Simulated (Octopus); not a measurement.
**CH3F (fluoromethane): PBE (scalar, in the pseudopotentials, pseudodojo_pbe potentials, pseudopotentials pseudodojo_pbe, grid spacing 0.15 angstrom)**

Aim: the energy change on altering one bond length of CH3F (fluoromethane) at PBE (scalar, in the pseudopotentials, pseudodojo_pbe potentials, pseudopotentials pseudodojo_pbe, grid spacing 0.15 angstrom), from 2 runs. 

The calculation is run with Octopus 16.4.

12 further runs of the same task are left out: 9 that didn't finish, 3 set aside as unsound or not needed.

**Experimental background.**

The species is fluoromethane, a symmetric top of C₃ᵥ symmetry, and most of the values are compiled ones from reference works. The compiled geometry has a C–F bond of 1.383 Å, a C–H bond of 1.100 Å and an H–C–H angle of 110.6° [6]; a rounded C–F length of 139 pm is also tabulated [10]. Hard X-ray diffraction on the fluid near and above its critical point gave a C–F distance of 1.416 ± 0.008 Å, independent of density [9]. This distance, called an equilibrium one in the source, comes from a Debye-equation fit with a separate displacement parameter [9]. It exceeds the compiled 1.383 Å by 0.033 Å, about four times its stated uncertainty, and is unusually long for this molecule, so it is a poor reference for the free-molecule geometry. The rotational constant B, perpendicular to the symmetry axis, is 25536.12 MHz [8]. An older microwave value of 0.851204 cm⁻¹ [7] is about 0.07% lower on conversion; the former is preferred because it matches the well-established ground-state constant.

The C–F stretch ν₃ of the isolated monomer lies at 1048.6 cm⁻¹ in the infrared [13]. An older compiled value puts the CH₃ deformation ν₂ at 1468 cm⁻¹ [14], but this figure is closer to the degenerate deformation ν₅, which lies slightly above ν₂, so the assignment is doubtful. The electric dipole moment is given as 6.19 × 10⁻³⁰ C m [1], 1.85 D [2] and 1.858 D [3], which agree to within 0.01 D. The mean static polarisability, from the dielectric constant, is 3.30 × 10⁻⁴⁰ C² m² J⁻¹ [1].

Photoelectron spectroscopy gives an adiabatic ionisation energy of 12.54 eV and a vertical one of 13.05 eV for the 2e orbital [4]; another compilation has 12.47 eV for the first ionisation energy [5]. The vertical value is the one to set beside a calculation at the fixed geometry of the neutral molecule. Core-level binding energies from X-ray photoelectron spectroscopy are 293.6 ± 0.2 eV for C 1s and 692.4 ± 0.2 eV for F 1s [11]. The proton affinity is 598.9 kJ/mol [12], and the C–F bond strength, for dissociation into CH₃ and F, is 460 kJ/mol [10]. Relative to a static calculation, anharmonicity lowers the C–F stretch by roughly 20–30 cm⁻¹, zero-point energy lowers the bond strength by roughly 25 kJ/mol, and the dielectric polarisability includes a positive vibrational part beyond the electronic one.

The compiled ¹H NMR shifts of the methyl protons are 4.26 ppm [18], 4.3 ppm [17] and 4.5 ppm [16], and the geminal ²J(H–H) coupling is −9.6 Hz [15]; these are suited only to coarse comparison.

Sources

[1] a printed reference work, on molecular polarisabilities and hyperpolarisabilities of small molecules
[2] a printed reference work, on gas-phase electric dipole moments of small molecules
[3] a printed reference work, on permittivity and dipole moments of gases
[4] a printed reference work, on ionization energies of small gas-phase molecules
[5] a printed reference work, on gas-phase proton affinities and ionisation energies
[6] a printed reference work, on calculated and experimental geometries of small molecules
[7] a printed reference work, on microwave rotational spectroscopy of symmetric top molecules
[8] a printed reference work, on rotational energy levels of symmetric rotor molecules
[9] "The structure of fluid trifluoromethane and methylfluoride" (2000, arXiv:cond-mat/0006157)
[10] a printed reference work, on naming, properties and preparation of alkyl halides
[11] a printed reference work, on core-level binding energies of small gas molecules
[12] a printed reference work, on gas-phase proton affinities of small molecules
[13] a printed reference work, on infrared predissociation spectroscopy of size-selected molecular clusters
[14] a printed reference work, on photoelectron spectra of fluoromethanes and halogenated ethane
[15] a printed reference work, on geminal proton coupling constants in NMR spectroscopy
[16] a printed reference work, on proton NMR chemical shifts of organic groups
[17] a printed reference work, on proton NMR shifts, units and azeotrope tables
[18] a printed reference work, on proton NMR chemical shifts and substituent effects

The runs below aren't set against these values.

## 1. The structure to begin with

The species is CH3F (5 atoms), meant as a singlet with charge 0. SMILES: `CF`. The coordinates come from a PBE0-D4/def2-TZVP relaxation.

Bond lengths: C1–F2 1.376 Å, C1–H3 1.092 Å, C1–H4 1.092 Å, C1–H5 1.092 Å. Angles: F2–C1–H3 109.1°, F2–C1–H4 109.1°, F2–C1–H5 109.1°, H3–C1–H4 109.9°, H3–C1–H5 109.9°, H4–C1–H5 109.9°.

## 2. Energy and forces at PBE (scalar, in the pseudopotentials, pseudodojo_pbe potentials, pseudopotentials pseudodojo_pbe, grid spacing 0.15 angstrom)

Contents of geometry.xyz:

```xyz
5

C     -0.050720     0.032900     0.007820
F      1.094080    -0.710500    -0.168580
H     -0.918720    -0.626900    -0.057980
H     -0.104820     0.796000    -0.771980
H     -0.019820     0.508500     0.990720
```

Run with:

```console
OMP_NUM_THREADS=1 octopus > gs.log
```

Log:

```text
Version                : 16.4
************************** Calculation Mode **************************
Input: [CalculationMode = gs]
Input: [SpinComponents = unpolarized]
******************************* Space ********************************
Octopus will run in 3 dimension(s).
Octopus will treat the system as periodic in 0 dimension(s).
Input: [AllElectronType = no]
Input: [PseudopotentialSet = pseudodojo_pbe]
Reading Coordinates from geometry.xyz
****************************** Species *******************************
  Species 'C'
    type             : pseudopotential
    file format      : UPF2
    valence charge   : 4.0
    atomic number    :   6
    form on file     : kleinman-bylander
    lmax             : 1
    llocal           : -1
    projectors per l : 2
    total projectors : 4
    application form : kleinman-bylander
    orbitals         :  4
    bound orbitals   :  4
  Species 'F'
    type             : pseudopotential
    file format      : UPF2
    valence charge   : 7.0
    atomic number    :   9
    form on file     : kleinman-bylander
    lmax             : 2
    llocal           : -1
    projectors per l : 2
    total projectors : 6
    application form : kleinman-bylander
    orbitals         :  4
    bound orbitals   :  4
  Species 'H'
    type             : pseudopotential
    file format      : UPF2
[... 10 lines left out ...]
Refinement of some symmetry elements was terminated before convergence was reached.
[... 73 lines left out ...]
** Warning:
[... 34 lines left out ...]
Converged eigenvectors: 0
#  State  Eigenvalue [eV]  Occupation    Error
[... 11 lines left out ...]
Converged eigenvectors: 0
#  State  Eigenvalue [eV]  Occupation    Error
[... 54 lines left out ...]
Converged eigenvectors: 0
#  State  Eigenvalue [eV]  Occupation    Error
[... 11 lines left out ...]
Converged eigenvectors: 0
#  State  Eigenvalue [eV]  Occupation    Error
[... 8 lines left out ...]
Info: SCF converged in   18 iterations
** Warning:
**   Some of the states are not fully converged!
[... 1 line left out ...]
Octopus emitted 2 warnings.
```

It took 24 s on 1 thread of Arm Neoverse V2, shared host; peak memory 0.21 GiB.

## 3. The distorted shape

Contents of geometry.xyz:

```xyz
5

C     -0.047474    -0.012883     0.054605
F      1.097326    -0.756283    -0.121795
H     -0.915474    -0.672683    -0.011195
H     -0.117803     0.979134    -0.959121
H     -0.016574     0.462717     1.037505
```

Run with:

```console
OMP_NUM_THREADS=1 octopus > gs.log
```

Log:

```text
Version                : 16.4
************************** Calculation Mode **************************
Input: [CalculationMode = gs]
Input: [SpinComponents = unpolarized]
******************************* Space ********************************
Octopus will run in 3 dimension(s).
Octopus will treat the system as periodic in 0 dimension(s).
Input: [AllElectronType = no]
Input: [PseudopotentialSet = pseudodojo_pbe]
Reading Coordinates from geometry.xyz
****************************** Species *******************************
  Species 'C'
    type             : pseudopotential
    file format      : UPF2
    valence charge   : 4.0
    atomic number    :   6
    form on file     : kleinman-bylander
    lmax             : 1
    llocal           : -1
    projectors per l : 2
    total projectors : 4
    application form : kleinman-bylander
    orbitals         :  4
    bound orbitals   :  4
  Species 'F'
    type             : pseudopotential
    file format      : UPF2
    valence charge   : 7.0
    atomic number    :   9
    form on file     : kleinman-bylander
    lmax             : 2
    llocal           : -1
    projectors per l : 2
    total projectors : 6
    application form : kleinman-bylander
    orbitals         :  4
    bound orbitals   :  4
  Species 'H'
    type             : pseudopotential
    file format      : UPF2
[... 82 lines left out ...]
** Warning:
[... 34 lines left out ...]
Converged eigenvectors: 0
#  State  Eigenvalue [eV]  Occupation    Error
[... 11 lines left out ...]
Converged eigenvectors: 0
#  State  Eigenvalue [eV]  Occupation    Error
[... 51 lines left out ...]
Converged eigenvectors: 0
#  State  Eigenvalue [eV]  Occupation    Error
[... 11 lines left out ...]
Converged eigenvectors: 0
#  State  Eigenvalue [eV]  Occupation    Error
[... 8 lines left out ...]
Info: SCF converged in   17 iterations
** Warning:
**   Some of the states are not fully converged!
[... 1 line left out ...]
Octopus emitted 2 warnings.
```

It took 26 s on 1 thread of Arm Neoverse V2, shared host; peak memory 0.21 GiB.

## 4. Summary of results

At PBE (scalar, in the pseudopotentials, pseudodojo_pbe potentials, pseudopotentials pseudodojo_pbe, grid spacing 0.15 angstrom):

| quantity | value |
| --- | --- |
| first shape: total energy | -32.45224 Eh |
| first shape: dipole moment | 1.70 D |
| first shape: HOMO energy | -8.05 eV |
| first shape: largest force on an atom | 0.778 eV/Å |
| distorted shape: total energy | -32.41881 Eh |
| distorted shape: dipole moment | 1.52 D |
| distorted shape: HOMO energy | -7.74 eV |
| distorted shape: largest force on an atom | 4.199 eV/Å |
| energy change with the C1–H4 bond stretched from 1.092 to 1.420 Å | 0.909 eV |

What this shows: With the C1–H4 bond stretched from 1.092 to 1.420 Å the energy rises by 0.91 eV (87.7 kJ/mol). The first shape isn't relaxed at this level, so the change isn't measured from a minimum. The largest force (first shape) is 0.78 eV/Å: the shape isn't a stationary point for this species at this level.
